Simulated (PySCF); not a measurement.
# HNO2 (nitrous acid): QCISD(T)/STO-3G

What is the energy change on altering one bond length of HNO2 (nitrous acid) at QCISD(T)/STO-3G? The job is set up through a Python script.

Program for the calculation: PySCF 2.14.0.

11 further runs of the same task are left out: 11 set aside as unsound or not needed.

**Experimental background.**

Nitrous acid has planar trans and cis conformers, which need separate calculations. For the ideal gas at 0 K, a reference work gives formation enthalpies from the elements of $-17.37 \pm 0.32$ kcal/mol (trans) and $-16.85 \pm 0.32$ kcal/mol (cis) [1]. Another compilation gives $-78.66$ and $-76.57$ kJ/mol, respectively, for the gas [2]; these fit room temperature rather than 0 K, since the thermal shift makes the formation enthalpy more negative by roughly 6 kJ/mol. Both place trans lower, by $0.52$ kcal/mol [1] and $2.09$ kJ/mol [2]. Zero-point energy makes the 0 K formation enthalpies less negative than static reaction energies, by roughly 5 kcal/mol. The total dipole moment of the gas-phase cis conformer is compiled as $1.423$ D [4].

Infrared spectra were taken at 11 K in solid argon, on material sublimed from electron-irradiated ice and redeposited with the argon; both conformers were identified by comparison with literature band positions [3]. The trans lines include the O–H stretch at $3568.4$ cm$^{-1}$, the N=O stretch at $1688.1$ cm$^{-1}$ and, as the lower member of a close pair, the N–O–H bend at $1263.8$ cm$^{-1}$ [3]. For cis, the N=O stretch lies at $1632.8$ cm$^{-1}$ and the N–O stretch at $850.2$ cm$^{-1}$ [3]. These are anharmonic fundamentals of a molecule held in a matrix. A harmonic calculation should place the O–H stretch higher, by roughly 200 cm$^{-1}$, mostly through anharmonicity, with a smaller contribution from the lowering of this mode by argon.

Sources

[1] a printed reference work, on enthalpies of formation of small gas molecules
[2] a printed reference work, on thermochemical data and chemical exergy of inorganic compounds
[3] "VIZSLA -- Versatile Ice Zigzag Sublimation Setup for Laboratory Astrochemistry" (2021, arXiv:2107.00445)
[4] a printed reference work, on electric dipole moments of small molecules

This is context; the session makes no direct comparison.

## (1) The system as given

HNO2 has 4 atoms, charge 0, and is taken as a singlet. As SMILES, `O=NO`. The coordinates come from a GFN2-xTB relaxation.

Bond lengths: O1–N2 1.181 Å, N2–O3 1.392 Å, O3–H4 0.968 Å. Angles: O1–N2–O3 113.7°, N2–O3–H4 106.9°.

## (2) A single-point energy at QCISD(T)/STO-3G

Contents of calc.py:

```python
from pyscf import gto, cc

mol = gto.M(
    atom='''
O      0.802567     0.086342     2.780373
N      0.603408    -0.777471     0.731853
O     -0.675142     0.785956    -0.954992
H     -0.730814    -0.094826    -2.557234
''',
    basis='sto-3g',
    charge=0,
    unit='bohr',
    verbose=4,
    max_memory=1860,
    spin=0,
)

hf = mol.RHF()
hf.conv_tol = 1e-10
hf.kernel()
if not hf.converged:
    hf = hf.newton().run(hf.mo_coeff, hf.mo_occ)

mycc = cc.QCISD(hf, frozen=3)
mycc.kernel()
e_t = mycc.qcisd_t()
e_final = mycc.e_tot + e_t
print('E(%s) = %.9f' % ('QCISD(T)', e_final))
```

Started as:

```sh
$ OMP_NUM_THREADS=1 python calc.py
```

Log:

```text
PySCF version 2.14.0

[INPUT] num. atoms = 4
[INPUT] num. electrons = 24
[INPUT] charge = 0
[INPUT] spin (= nelec alpha-beta = 2S) = 0
[INPUT] symmetry False subgroup None
[INPUT] Mole.unit = bohr
[INPUT] Symbol           X                Y                Z      unit          X                Y                Z       unit  Magmom
[INPUT]  1 O      0.424700166636   0.045690218745   1.471310029457 AA    0.802567000000   0.086342000000   2.780373000000 Bohr   0.0
[INPUT]  2 N      0.319309762487  -0.411419935351   0.387279929343 AA    0.603408000000  -0.777471000000   0.731853000000 Bohr   0.0
[INPUT]  3 O     -0.357269760535   0.415910003986  -0.505360003011 AA   -0.675142000000   0.785956000000  -0.954992000000 Bohr   0.0
[INPUT]  4 H     -0.386730114221  -0.050179758203  -1.353229955790 AA   -0.730814000000  -0.094826000000  -2.557234000000 Bohr   0.0

[... 48 lines left out ...]
converged SCF energy = -201.906896579653
[... 11 lines left out ...]
Init t2, MP2 energy = -202.067815291838  E_corr(MP2) -0.160918712185026
[... 15 lines left out ...]
QCISD converged
[... 2 lines left out ...]
E(QCISD(T)) = -202.103336311
```

Wall time 0.91 s (1 thread of Arm Neoverse V1, shared host); peak memory 0.12 GiB.

## (3) The distorted shape at the same level

Contents of calc.py:

```python
from pyscf import gto, cc

system = gto.Mole()
system.atom = 'O 0.439431 0.278747 1.895267; N 0.334041 -0.178363 0.811237; O -0.342539 0.648967 -0.081403; H -0.386730 -0.050180 -1.353230'
system.verbose = 3
system.basis = 'sto-3g'
system.charge = 0
system.max_memory = 1860
system.build()

hf = system.RHF()
hf.conv_tol = 1e-10
hf.kernel()
if not hf.converged:
    hf = hf.newton().run(hf.mo_coeff, hf.mo_occ)

mycc = cc.QCISD(hf, frozen=3)
mycc.kernel()
e_t = mycc.qcisd_t()
etot = mycc.e_tot + e_t
print('E = %.10f Eh' % etot)
```

Started as:

```sh
$ OMP_NUM_THREADS=1 python calc.py
```

Log:

```text
converged SCF energy = -201.7920133017
E(QCISD) = -202.0328630471638  E_corr = -0.2408497454636374
QCISD(T) correction = -0.00718335052308474
E = -202.0400463977 Eh
```

Run time: 0.91 s. Hardware: 1 thread of Arm Neoverse V1, shared host; peak memory 0.12 GiB.

## (4) What came out

At QCISD(T)/STO-3G, 3 core orbitals frozen:

```
                                                         quantity          value
                                        first shape: total energy  -202.10334 Eh
                first shape: dipole moment (Hartree–Fock density)         1.72 D
                 first shape: HOMO energy (Hartree–Fock orbitals)       -8.98 eV
                 first shape: LUMO energy (Hartree–Fock orbitals)        6.34 eV
               first shape: HOMO–LUMO gap (Hartree–Fock orbitals)       15.31 eV
         first shape: correlation energy (3 core orbitals frozen)     -196.4 mEh
                                      first shape: (T) correction      -5.96 mEh
                                       first shape: T1 diagnostic          0.021
                                    distorted shape: total energy  -202.04005 Eh
            distorted shape: dipole moment (Hartree–Fock density)         1.73 D
             distorted shape: HOMO energy (Hartree–Fock orbitals)       -8.76 eV
             distorted shape: LUMO energy (Hartree–Fock orbitals)        6.42 eV
           distorted shape: HOMO–LUMO gap (Hartree–Fock orbitals)       15.18 eV
     distorted shape: correlation energy (3 core orbitals frozen)     -248.0 mEh
                                  distorted shape: (T) correction      -7.18 mEh
                                   distorted shape: T1 diagnostic          0.026
energy change with the O3–H4 bond stretched from 0.968 to 1.452 Å       1.722 eV
```

In words: With the O3–H4 bond stretched from 0.968 to 1.452 Å the energy rises by 1.72 eV (166 kJ/mol). The first shape isn't relaxed at this level, so the change isn't measured from a minimum. The minimal basis adds a large error of its own. The T1 diagnostic (first shape) of 0.021 is above the customary mark for such species, so a single reference may not serve. Mulliken charges (first shape) of the mean-field density run from -0.24 on O3 to +0.23 on H4. The triples (first shape) make up 3.0 % of the correlation energy. The T1 diagnostic (distorted shape) of 0.026 is above the customary mark for such species, so a single reference may not serve. Mulliken charges (distorted shape) of the mean-field density run from -0.13 on O3 to +0.14 on H4; they depend strongly on the basis.
